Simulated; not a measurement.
# BN: the structure under pressure, part 3 of 4

Aim: for BN, follow the structure under pressure.

DFT r2SCAN+rVV10, scalar-relativistic, plane waves, PAW.

## 4. Relaxing cell and atoms: mesh 8×8×5

The COD entry's cell or inner coordinates are ideal or old and differ from later refinements, so a difference from it is no clean test against experiment.

Input file input.yaml:

```yaml
crystal:
  lattice:
    - [2.536, 0.0, 0.0]
    - [-1.268, 2.196240424, 0.0]
    - [0.0, 0.0, 4.199]
  atoms:
    - { symbol: B, position: [0.6666666667, 0.3333333333, 0.0] }
    - { symbol: B, position: [0.3333333333, 0.6666666667, 0.5] }
    - { symbol: "N", position: [0.6666666667, 0.3333333333, 0.375] }
    - { symbol: "N", position: [0.3333333333, 0.6666666667, 0.875] }
scf:
  occupations: { method: fixed }
output:
  forces: true
  stress: true
hamiltonian:
  xc: r2scan
  dispersion: rvv10
kpoints:
  mp_grid: { grid: [8, 8, 5] }
relax:
  f_tol: 0.002
  cell: { stress_tol: 0.02, p_target: 0.0 }
```

On the command line:

```
> dft run input.yaml --threads 1 --pin off --max-ram 8192MiB --backend cpu --events-out ev --progress --plain --runs-dir out
```

The log of the run:

```text
Engine: dft, x86_64-unknown-linux-gnu
Pseudopotentials: kind: paw
Pseudopotential: B, paw, valence charge 3, recommended cutoff 500 eV (meta_gga), B.paw
Pseudopotential: N, paw, valence charge 5, recommended cutoff 500 eV (meta_gga), N.paw
Functional definition: r2SCAN+rVV10
  parameter k0 = 0.174
  parameter k1 = 0.065
  parameter a1 = 4.9479
  exchange = r2scan_x(k0 = k0, k1 = k1, a1 = a1)
  correlation = r2scan_c + rvv10(11.95, 0.0093)
Crystal: 4 atoms, lattice volume = 23.387 Å³
Basis set: ecut = 500 eV, 591 PW (Γ), exchange–correlation on 96×96×144 points (64 copies of the dense FFT grid, shifted against one another)
Bands: 12, of which v1, the nominal top of the filled ones, is band 8 counted from 1 (7 counted from 0)
Symmetry: 12 space group operations
Space group: P63mc (ITA 186), of the structure as read, at distance tolerance 2.9e-5 Å
k-points: 30 of 320 (time reversal used)
Non-local potential: B, projectors of the file, l = 0: 2, l = 1: 2, l = 2: 1
Non-local potential: N, projectors of the file, l = 0: 2, l = 1: 2, l = 2: 1
PAW form: soft (Blöchl's): semilocal exchange-correlation on the pseudo side does not see the compensation charge
rVV10 density: all electrons in the spheres
PAW frozen core: B, regenerated for the run's functional (the file was generated under x = pbe(κ = 0.804, μ = 0.2195149727645171), c = pbe(β = 0.06672455060314922))
PAW frozen core: N, regenerated for the run's functional (the file was generated under x = pbe(κ = 0.804, μ = 0.2195149727645171), c = pbe(β = 0.06672455060314922))
PAW one-centre angular grid: B, 302 points (default); XC on 160 Gauss nodes
PAW one-centre angular grid: N, 302 points (default); XC on 160 Gauss nodes
Initial density: superposition of atomic densities (neutral atoms: chi_scale 0, normalization atom), corrected by the library's trained network
Initial wavefunctions: pseudopotential atomic-orbital guess
Functional: x = r2scan, c = r2scan + rvv10(b = 11.95, C = 0.0093); τ floored in thin density (d = 2e-4 eV/Å³)
SCF iter   1: F=—  HF=-1087.180411 eV  |F-HF|=—  |Δ(HF+E_count)|=         —  Δρ=9.77e-3  dr2=1.31e-2  dr2_τ=6.56e-1  ethr=1.77e-3  ⟨swp⟩=5.6  Hψ=2002  notcnv=0  defer=56
preconditioner: auto → none  [insulator: Δε(μ)=6.014 eV  Ē_g=18.893 eV  n_scr=2 (ndim 8)  ℏωp=30.7 eV  f_vac=0.000  ε∞_Penn≈3.6]
SCF iter   2: F=—  HF=-1087.371372 eV  |F-HF|=—  |Δ(HF+E_count)|=   1.91e-1  Δρ=6.40e-3  dr2=4.10e-3  dr2_τ=1.64e-4  ethr=8.21e-5  ⟨swp⟩=2.9  Hψ=951  notcnv=0  defer=60
SCF iter   3: F=—  HF=-1087.371471 eV  |F-HF|=—  |Δ(HF+E_count)|=   9.82e-5  Δρ=1.22e-3  dr2=2.36e-4  dr2_τ=2.81e-5  ethr=2.56e-5  ⟨swp⟩=2.5  Hψ=619  notcnv=0  defer=60
SCF iter   4: F=—  HF=-1087.371528 eV  |F-HF|=—  |Δ(HF+E_count)|=   5.77e-5  Δρ=2.19e-4  dr2=9.01e-6  dr2_τ=1.50e-6  ethr=1.48e-6  ⟨swp⟩=2.0  Hψ=633  notcnv=0  defer=60
SCF iter   5: F=—  HF=-1087.371528 eV  |F-HF|=—  |Δ(HF+E_count)|=   4.41e-7  Δρ=6.47e-5  dr2=6.20e-7  dr2_τ=1.40e-7  ethr=5.63e-8  ⟨swp⟩=2.0  Hψ=578  notcnv=0
SCF iter   6: F=—  HF=-1087.371528 eV  |F-HF|=—  |Δ(HF+E_count)|=   1.30e-7  Δρ=3.27e-5  dr2=1.64e-7  dr2_τ=5.33e-9  ethr=6.25e-10  ⟨swp⟩=4.0  Hψ=1200  notcnv=0
SCF iter   7: F=-1087.371528 eV  HF=-1087.371528 eV  |F-HF|=3.09e-9  |Δ(HF+E_count)|=   5.68e-9  Δρ=8.83e-6  dr2=1.22e-8  dr2_τ=3.75e-10  ethr=6.25e-10  ⟨swp⟩=4.0  Hψ=1146  notcnv=0
SCF 1 converged in 7 iterations: F = -1087.371528 eV  dr2 = 1.22e-8
relax step   1: F+E_penalty+E_count = -1087.37152795 eV  Δ(F+E_penalty+E_count) = +0.000e0 eV  max|allowed force component| = 5.012e-2 eV/Å  Δτ_max = 0.0000 Å  P = +2.404 GPa  Ω = 23.387 Å³  (7 SCF iters, dr2 threshold 1.00e-7 eV, accepted)
Crystal: 4 atoms, lattice volume = 23.470 Å³
rVV10 density: all electrons in the spheres
Initial density: handed on by an earlier stage of this run
Initial wavefunctions: those handed on with the density
iter 1 solved again at ethr=9.76e-7 eV; its pass at ethr=3.10e-3 eV (dr2=1.56e-4 eV) is discarded
SCF iter   1: F=—  HF=-1087.372336 eV  |F-HF|=—  |Δ(HF+E_count)|=         —  Δρ=8.36e-4  dr2=1.43e-4  dr2_τ=1.68e-4  ethr=9.76e-7  ⟨swp⟩=1.4  Hψ=1889  notcnv=0  defer=15
automatic band count: iteration 1 solves 11 bands in place of 12: the levels show a gap, and the empty bands left out lie too high to hold charge; the band table lists the bands solved (type scf.n_extra_bands for more)
preconditioner: auto → none  [insulator: Δε(μ)=6.034 eV  Ē_g=18.174 eV  n_scr=2 (ndim 8)  ℏωp=30.7 eV  f_vac=0.000  ε∞_Penn≈3.8]
SCF iter   2: F=—  HF=-1087.372431 eV  |F-HF|=—  |Δ(HF+E_count)|=   9.44e-5  Δρ=3.15e-4  dr2=1.77e-5  dr2_τ=2.84e-6  ethr=8.94e-7  ⟨swp⟩=2.1  Hψ=588  notcnv=0  defer=26
SCF iter   3: F=—  HF=-1087.372430 eV  |F-HF|=—  |Δ(HF+E_count)|=   1.41e-6  Δρ=8.49e-5  dr2=1.41e-6  dr2_τ=3.23e-7  ethr=1.11e-7  ⟨swp⟩=2.0  Hψ=547  notcnv=0  defer=29
SCF iter   4: F=-1087.372429 eV  HF=-1087.372429 eV  |F-HF|=7.51e-9  |Δ(HF+E_count)|=   8.29e-8  Δρ=1.88e-5  dr2=3.24e-8  dr2_τ=4.93e-9  ethr=2.50e-9  ⟨swp⟩=4.5  Hψ=1192  notcnv=0
SCF 2 converged in 4 iterations: F = -1087.372429 eV  dr2 = 3.24e-8
relax step   2: F+E_penalty+E_count = -1087.37242944 eV  Δ(F+E_penalty+E_count) = -9.015e-4 eV  max|allowed force component| = 3.716e-2 eV/Å  Δτ_max = 0.0002 Å  P = +0.984 GPa  Ω = 23.470 Å³  energy of the carried Pulay correction = -3.692e-5 eV  (4 SCF iters, dr2 threshold 4.00e-7 eV, accepted)
Crystal: 4 atoms, lattice volume = 23.529 Å³
rVV10 density: all electrons in the spheres
iter 1 solved again at ethr=5.21e-7 eV; its pass at ethr=3.10e-3 eV (dr2=8.34e-5 eV) is discarded
SCF iter   1: F=—  HF=-1087.372591 eV  |F-HF|=—  |Δ(HF+E_count)|=         —  Δρ=6.20e-4  dr2=7.70e-5  dr2_τ=1.00e-4  ethr=5.21e-7  ⟨swp⟩=1.4  Hψ=1899  notcnv=0  defer=14
automatic band count: iteration 1 solves 11 bands in place of 12: the levels show a gap, and the empty bands left out lie too high to hold charge; the band table lists the bands solved (type scf.n_extra_bands for more)
preconditioner: auto → none  [insulator: Δε(μ)=6.024 eV  Ē_g=18.148 eV  n_scr=2 (ndim 8)  ℏωp=30.6 eV  f_vac=0.000  ε∞_Penn≈3.8]
SCF iter   2: F=—  HF=-1087.372641 eV  |F-HF|=—  |Δ(HF+E_count)|=   4.91e-5  Δρ=2.41e-4  dr2=9.93e-6  dr2_τ=1.41e-6  ethr=4.81e-7  ⟨swp⟩=2.1  Hψ=542  notcnv=0  defer=21
SCF iter   3: F=—  HF=-1087.372640 eV  |F-HF|=—  |Δ(HF+E_count)|=   7.63e-7  Δρ=6.41e-5  dr2=7.49e-7  dr2_τ=1.90e-7  ethr=6.21e-8  ⟨swp⟩=2.0  Hψ=558  notcnv=0  defer=23
SCF iter   4: F=-1087.372640 eV  HF=-1087.372640 eV  |F-HF|=3.49e-9  |Δ(HF+E_count)|=   3.87e-8  Δρ=1.51e-5  dr2=2.08e-8  dr2_τ=3.09e-9  ethr=2.50e-9  ⟨swp⟩=4.0  Hψ=1170  notcnv=0
SCF 3 converged in 4 iterations: F = -1087.372640 eV  dr2 = 2.08e-8
relax step   3: F+E_penalty+E_count = -1087.37263972 eV  Δ(F+E_penalty+E_count) = -2.103e-4 eV  max|allowed force component| = 1.288e-2 eV/Å  Δτ_max = 0.0005 Å  P = -0.026 GPa  Ω = 23.529 Å³  energy of the carried Pulay correction = -6.333e-5 eV  (4 SCF iters, dr2 threshold 4.00e-7 eV, accepted)
Crystal: 4 atoms, lattice volume = 23.526 Å³
rVV10 density: all electrons in the spheres
iter 1 solved again at ethr=2.61e-8 eV; its pass at ethr=3.10e-3 eV (dr2=4.18e-6 eV) is discarded
SCF iter   1: F=—  HF=-1087.372648 eV  |F-HF|=—  |Δ(HF+E_count)|=         —  Δρ=1.74e-4  dr2=4.25e-6  dr2_τ=7.27e-6  ethr=2.61e-8  ⟨swp⟩=2.2  Hψ=2041  notcnv=0  defer=4
automatic band count: iteration 1 solves 11 bands in place of 12: the levels show a gap, and the empty bands left out lie too high to hold charge; the band table lists the bands solved (type scf.n_extra_bands for more)
preconditioner: auto → none  [insulator: Δε(μ)=6.022 eV  Ē_g=18.153 eV  n_scr=2 (ndim 8)  ℏωp=30.6 eV  f_vac=0.000  ε∞_Penn≈3.8]
SCF iter   2: F=—  HF=-1087.372648 eV  |F-HF|=—  |Δ(HF+E_count)|=   1.90e-7  Δρ=7.75e-5  dr2=6.86e-7  dr2_τ=2.46e-8  ethr=2.61e-8  ⟨swp⟩=2.0  Hψ=566  notcnv=0  defer=4
SCF iter   3: F=-1087.372648 eV  HF=-1087.372648 eV  |F-HF|=1.24e-8  |Δ(HF+E_count)|=   7.74e-8  Δρ=1.49e-5  dr2=2.89e-8  dr2_τ=7.19e-9  ethr=4.69e-10  ⟨swp⟩=3.0  Hψ=1419  notcnv=0
SCF 4 converged in 3 iterations: F = -1087.372648 eV  dr2 = 2.89e-8
relax step   4: F+E_penalty+E_count = -1087.37264838 eV  Δ(F+E_penalty+E_count) = -8.665e-6 eV  max|allowed force component| = 6.913e-4 eV/Å  Δτ_max = 0.0003 Å  P = +0.014 GPa  Ω = 23.526 Å³  energy of the carried Pulay correction = -6.216e-5 eV  (3 SCF iters, dr2 threshold 7.50e-8 eV, accepted)
Crystal: 4 atoms, lattice volume = 23.527 Å³
rVV10 density: all electrons in the spheres
iter 1 solved again at ethr=2.16e-9 eV; its pass at ethr=3.10e-3 eV (dr2=3.46e-7 eV) is discarded
SCF iter   1: F=—  HF=-1087.372647 eV  |F-HF|=—  |Δ(HF+E_count)|=         —  Δρ=5.96e-5  dr2=3.60e-7  dr2_τ=1.14e-6  ethr=2.16e-9  ⟨swp⟩=2.0  Hψ=2084  notcnv=0
automatic band count: iteration 1 solves 11 bands in place of 12: the levels show a gap, and the empty bands left out lie too high to hold charge; the band table lists the bands solved (type scf.n_extra_bands for more)
preconditioner: auto → none  [insulator: Δε(μ)=6.017 eV  Ē_g=18.152 eV  n_scr=2 (ndim 8)  ℏωp=30.6 eV  f_vac=0.000  ε∞_Penn≈3.8]
SCF iter   2: F=—  HF=-1087.372647 eV  |F-HF|=—  |Δ(HF+E_count)|=   3.23e-7  Δρ=2.88e-5  dr2=6.81e-8  dr2_τ=2.31e-9  ethr=2.16e-9  ⟨swp⟩=2.1  Hψ=566  notcnv=0
SCF iter   3: F=-1087.372647 eV  HF=-1087.372647 eV  |F-HF|=5.54e-10  |Δ(HF+E_count)|=   6.97e-9  Δρ=2.78e-6  dr2=4.23e-10  dr2_τ=8.93e-11  ethr=3.70e-10  ⟨swp⟩=4.0  Hψ=1151  notcnv=0
SCF 5 converged in 3 iterations: F = -1087.372647 eV  dr2 = 4.23e-10
relax step   5: F+E_penalty+E_count = -1087.37264727 eV  Δ(F+E_penalty+E_count) = +1.115e-6 eV  max|allowed force component| = 6.714e-3 eV/Å  Δτ_max = 0.0002 Å  P = -0.004 GPa  Ω = 23.527 Å³  energy of the carried Pulay correction = -6.256e-5 eV  (3 SCF iters, dr2 threshold 5.92e-8 eV, rejected (line search))
rVV10 density: all electrons in the spheres
iter 1 solved again at ethr=1.10e-9 eV; its pass at ethr=3.10e-3 eV (dr2=1.77e-7 eV) is discarded
SCF iter   1: F=—  HF=-1087.372650 eV  |F-HF|=—  |Δ(HF+E_count)|=         —  Δρ=4.00e-5  dr2=1.79e-7  dr2_τ=9.62e-7  ethr=1.10e-9  ⟨swp⟩=2.1  Hψ=2073  notcnv=0
automatic band count: iteration 1 solves 11 bands in place of 12: the levels show a gap, and the empty bands left out lie too high to hold charge; the band table lists the bands solved (type scf.n_extra_bands for more)
preconditioner: auto → none  [insulator: Δε(μ)=6.022 eV  Ē_g=18.152 eV  n_scr=2 (ndim 8)  ℏωp=30.6 eV  f_vac=0.000  ε∞_Penn≈3.8]
SCF iter   2: F=—  HF=-1087.372650 eV  |F-HF|=—  |Δ(HF+E_count)|=   1.37e-7  Δρ=1.83e-5  dr2=2.84e-8  dr2_τ=1.48e-9  ethr=1.10e-9  ⟨swp⟩=2.4  Hψ=568  notcnv=0
SCF iter   3: F=—  HF=-1087.372650 eV  |F-HF|=—  |Δ(HF+E_count)|=   2.23e-9  Δρ=3.62e-6  dr2=1.23e-9  dr2_τ=2.78e-10  ethr=1.77e-10  ⟨swp⟩=2.6  Hψ=582  notcnv=0
SCF iter   4: F=—  HF=-1087.372650 eV  |F-HF|=—  |Δ(HF+E_count)|=  1.38e-10  Δρ=1.24e-6  dr2=1.31e-10  dr2_τ=2.72e-11  ethr=7.67e-12  ⟨swp⟩=2.0  Hψ=569  notcnv=0
SCF iter   5: F=-1087.372650 eV  HF=-1087.372650 eV  |F-HF|=3.41e-12  |Δ(HF+E_count)|=  3.00e-11  Δρ=2.92e-7  dr2=5.44e-12  dr2_τ=4.75e-13  ethr=1.00e-12  ⟨swp⟩=3.9  Hψ=1628  notcnv=0
SCF 6 converged in 5 iterations: F = -1087.372650 eV  dr2 = 5.44e-12
relax step   6: F+E_penalty+E_count = -1087.37265020 eV  Δ(F+E_penalty+E_count) = -1.814e-6 eV  max|allowed force component| = 1.106e-4 eV/Å  Δτ_max = 0.0000 Å  P = +0.003 GPa  Ω = 23.527 Å³  energy of the carried Pulay correction = -6.245e-5 eV  (5 SCF iters, accepted)
rVV10 density: all electrons in the spheres
iter 1 solved again at ethr=4.91e-11 eV; its pass at ethr=3.10e-3 eV (dr2=7.85e-9 eV) is discarded
SCF iter   1: F=—  HF=-1087.372650 eV  |F-HF|=—  |Δ(HF+E_count)|=         —  Δρ=7.93e-6  dr2=8.34e-9  dr2_τ=6.60e-9  ethr=4.91e-11  ⟨swp⟩=2.1  Hψ=2058  notcnv=0
automatic band count: iteration 1 solves 11 bands in place of 12: the levels show a gap, and the empty bands left out lie too high to hold charge; the band table lists the bands solved (type scf.n_extra_bands for more)
preconditioner: auto → none  [insulator: Δε(μ)=6.021 eV  Ē_g=18.152 eV  n_scr=2 (ndim 8)  ℏωp=30.6 eV  f_vac=0.000  ε∞_Penn≈3.8]
SCF iter   2: F=-1087.372650 eV  HF=-1087.372650 eV  |F-HF|=2.58e-10  |Δ(HF+E_count)|=   2.06e-9  Δρ=3.57e-6  dr2=1.35e-9  dr2_τ=5.99e-11  ethr=1.23e-11  ⟨swp⟩=2.3  Hψ=1299  notcnv=0
SCF 7 converged in 2 iterations: F = -1087.372650 eV  dr2 = 1.35e-9
relax step   7: F+E_penalty+E_count = -1087.37265018 eV  Δ(F+E_penalty+E_count) = +1.959e-8 eV  max|allowed force component| = 2.265e-5 eV/Å  Δτ_max = 0.0000 Å  P = -0.000 GPa  Ω = 23.527 Å³  energy of the carried Pulay correction = -6.254e-5 eV  (2 SCF iters, dr2 threshold 1.97e-9 eV, accepted)
rVV10 density: all electrons in the spheres
Initial wavefunctions: pseudopotential atomic-orbital guess (no wavefunctions were taken with the density)
iter 1 solved again at ethr=2.94e-8 eV; its pass at ethr=3.10e-3 eV (dr2=4.70e-6 eV) is discarded
SCF iter   1: F=—  HF=-1087.372711 eV  |F-HF|=—  |Δ(HF+E_count)|=         —  Δρ=1.47e-5  dr2=5.60e-9  dr2_τ=1.30e-8  ethr=2.94e-8  ⟨swp⟩=3.0  Hψ=2905  notcnv=0  defer=60
preconditioner: auto → none  [insulator: Δε(μ)=6.021 eV  Ē_g=18.808 eV  n_scr=2 (ndim 8)  ℏωp=30.6 eV  f_vac=0.000  ε∞_Penn≈3.7]
SCF iter   2: F=—  HF=-1087.372711 eV  |F-HF|=—  |Δ(HF+E_count)|=   1.66e-7  Δρ=7.35e-6  dr2=1.35e-9  dr2_τ=1.66e-9  ethr=3.50e-11  ⟨swp⟩=2.1  Hψ=594  notcnv=0  defer=38
SCF iter   3: F=—  HF=-1087.372711 eV  |F-HF|=—  |Δ(HF+E_count)|=   4.91e-9  Δρ=1.02e-6  dr2=1.57e-10  dr2_τ=2.95e-11  ethr=8.44e-12  ⟨swp⟩=2.0  Hψ=600  notcnv=0  defer=38
SCF iter   4: F=-1087.372711 eV  HF=-1087.372711 eV  |F-HF|=6.37e-12  |Δ(HF+E_count)|=  1.68e-11  Δρ=2.35e-7  dr2=2.11e-12  dr2_τ=1.76e-12  ethr=1.00e-12  ⟨swp⟩=4.0  Hψ=1716  notcnv=0
SCF 8 converged in 4 iterations: F = -1087.372711 eV  dr2 = 2.11e-12
relax step   8: F+E_penalty+E_count = -1087.37271128 eV  Δ(F+E_penalty+E_count) = -6.110e-5 eV  max|allowed force component| = 2.257e-5 eV/Å  Δτ_max = 0.0000 Å  P = -0.002 GPa  Ω = 23.527 Å³  stress off target by 2.85e-3 GPa  SCF on the basis re-selected at this cell (its energy is not comparable with the rows above)  (4 SCF iters)
basis re-selected at this cell: Δ(F+E_penalty+E_count) = -6.110e-5 eV, ΔP = -0.002 GPa vs the last step (what re-selecting the basis moved, of the pressure what is left beyond the Pulay correction that the steps carried, after the strain that the cell walked since its last selection, with what the two solves' SCF thresholds leave and, on support functions, any second-order correction that the steps lacked; it is no measure of the basis error at this ecutwfc). This SCF's stress stands 2.85e-3 GPa from its target on what of the cell is left free (relax.cell.stress_tol is 2.00e-2 GPa) and its largest allowed force component is 2.26e-5 eV/Å (relax.f_tol is 2.00e-3 eV/Å): within both
SCF converged after 4 iterations
Free energy (F): -1087.372711 eV
Harris-Foulkes:  -1087.372711 eV  (|F-HF|=6.37e-12)
Internal energy: -1087.372711 eV  (E = F + TS)
E sigma→0 (E₀):  -1087.372711 eV
Fermi energy:    11.241502 eV
--- Per-component energies (eV) ---
  E_band       = 44.569425
  E_kinetic    = 372.257128
  E_local      = -351.066316  (includes V_loc(G=0)·N_el)
  E_nonlocal   = 111.744751
  E_hartree    = 99.730872
  E_xc         = -184.167886
  E_vxc        = -255.544415  (∫ρ·V_xc dr)
  E_paw        = -418.936467  (= ΣΔE_a)
  E_vpaw       = -46.282859  (= ΣTr[D̂ρ^β])
  E_aug_tail   = 0.000028  (compensation charges beyond the density's cutoff)
  E_vtau       = 13.999366  (kinetic-family band-sum trace: ∫τ·v_τ [+ j·A + Jᵃ·Aᵃ] dr)
  E_ewald      = -716.838807
  E_core_change = -0.096013  (= ΣΔE_core)
  E_smearing   = -0.000000  (= −TS)
  E_closure    = 0.000000  (closes the sum)
  Σ components = -1087.372711   (vs F -1087.372711, Δ=0.00e0)
--- Forces (eV/Å), atoms counted from 1 ---
  atom   1  B     -0.00000000     0.00000000    -0.00002139
  atom   2  B      0.00000000    -0.00000000    -0.00002139
  atom   3  N      0.00000000    -0.00000000     0.00002375
  atom   4  N      0.00000000     0.00000000     0.00002375
  max |Σ_I F_I| component: 4.71e-6 eV/Å
--- Stress (GPa, compression-positive) ---
       -0.002848      -0.000000      -0.000000
       -0.000000      -0.002848      -0.000000
       -0.000000      -0.000000      -0.000421
  P = ⅓ Tr σ = -0.0020 GPa (-0.020 kbar)
--- Relaxed structure (7 steps of the walk, 6 accepted, 1 SCFs on fresh bases) ---
  F+E_penalty+E_count = -1087.37271128 eV   max|allowed force component| = 2.257e-5 eV/Å   (the final SCF, on the basis selected at the relaxed cell)
  cell:  # Å, volume = 23.5272 Å³
    - [2.541859637988522, 0.0, -4.8390755686745055e-34]
    - [-1.270929818994261, 2.2013150193523767, 2.4349449989449906e-34]
    - [-8.012333719578836e-34, 2.9457109263157484e-36, 4.204721626388567]
  atoms:
    - { symbol: B, position: [0.6666666666666667, 0.3333333333333334, 0.00022600169310659437] }
    - { symbol: B, position: [0.3333333333333334, 0.6666666666666669, 0.5002260016931066] }
    - { symbol: N, position: [0.6666666666666667, 0.3333333333333334, 0.37477399830689345] }
    - { symbol: N, position: [0.3333333333333334, 0.6666666666666669, 0.8747739983068933] }
```

Wall time 37 s (1 thread of Intel Xeon at 2.30GHz, shared host); peak memory 0.44 GiB.

The steps of the relaxation:

```csv
step,energy from step 1 (eV/cell),largest force component (eV/Å),pressure (GPa),volume (Å³)
1,0.0000,0.0501,2.40,23.39
2,-0.0009,0.0372,0.98,23.47
3,-0.0011,0.0129,-0.03,23.53
4,-0.0011,0.0007,0.01,23.53
5,-0.0011,0.0067,0.00,23.53
6,-0.0011,0.0001,0.00,23.53
7,-0.0011,0.0000,0.00,23.53
8,-0.0012,0.0000,0.00,23.53
```

Step 1 is the start. Step 8 repeats the geometry before it on a plane-wave basis chosen anew for that cell, so its energy need not be comparable with the rows above. Step 5 was tried and not accepted.

«Before» is this run's own start.

|  | before | after | change |
| --- | --- | --- | --- |
| a (Å) | 2.536 | 2.542 | +0.2 % |
| b (Å) | 2.536 | 2.542 | +0.2 % |
| c (Å) | 4.199 | 4.205 | +0.1 % |
| volume (Å³/atom) | 5.85 | 5.88 | +0.6 % |
| shortest distance (Å) | 1.555 | 1.559 | +0.3 % |
| space group (0.01 Å) | P6_3mc | P6_3mc | same |

Forces and stress were held to the start's 12 operations: a distortion of lower symmetry was not tested.

[end of part 3 of 4]
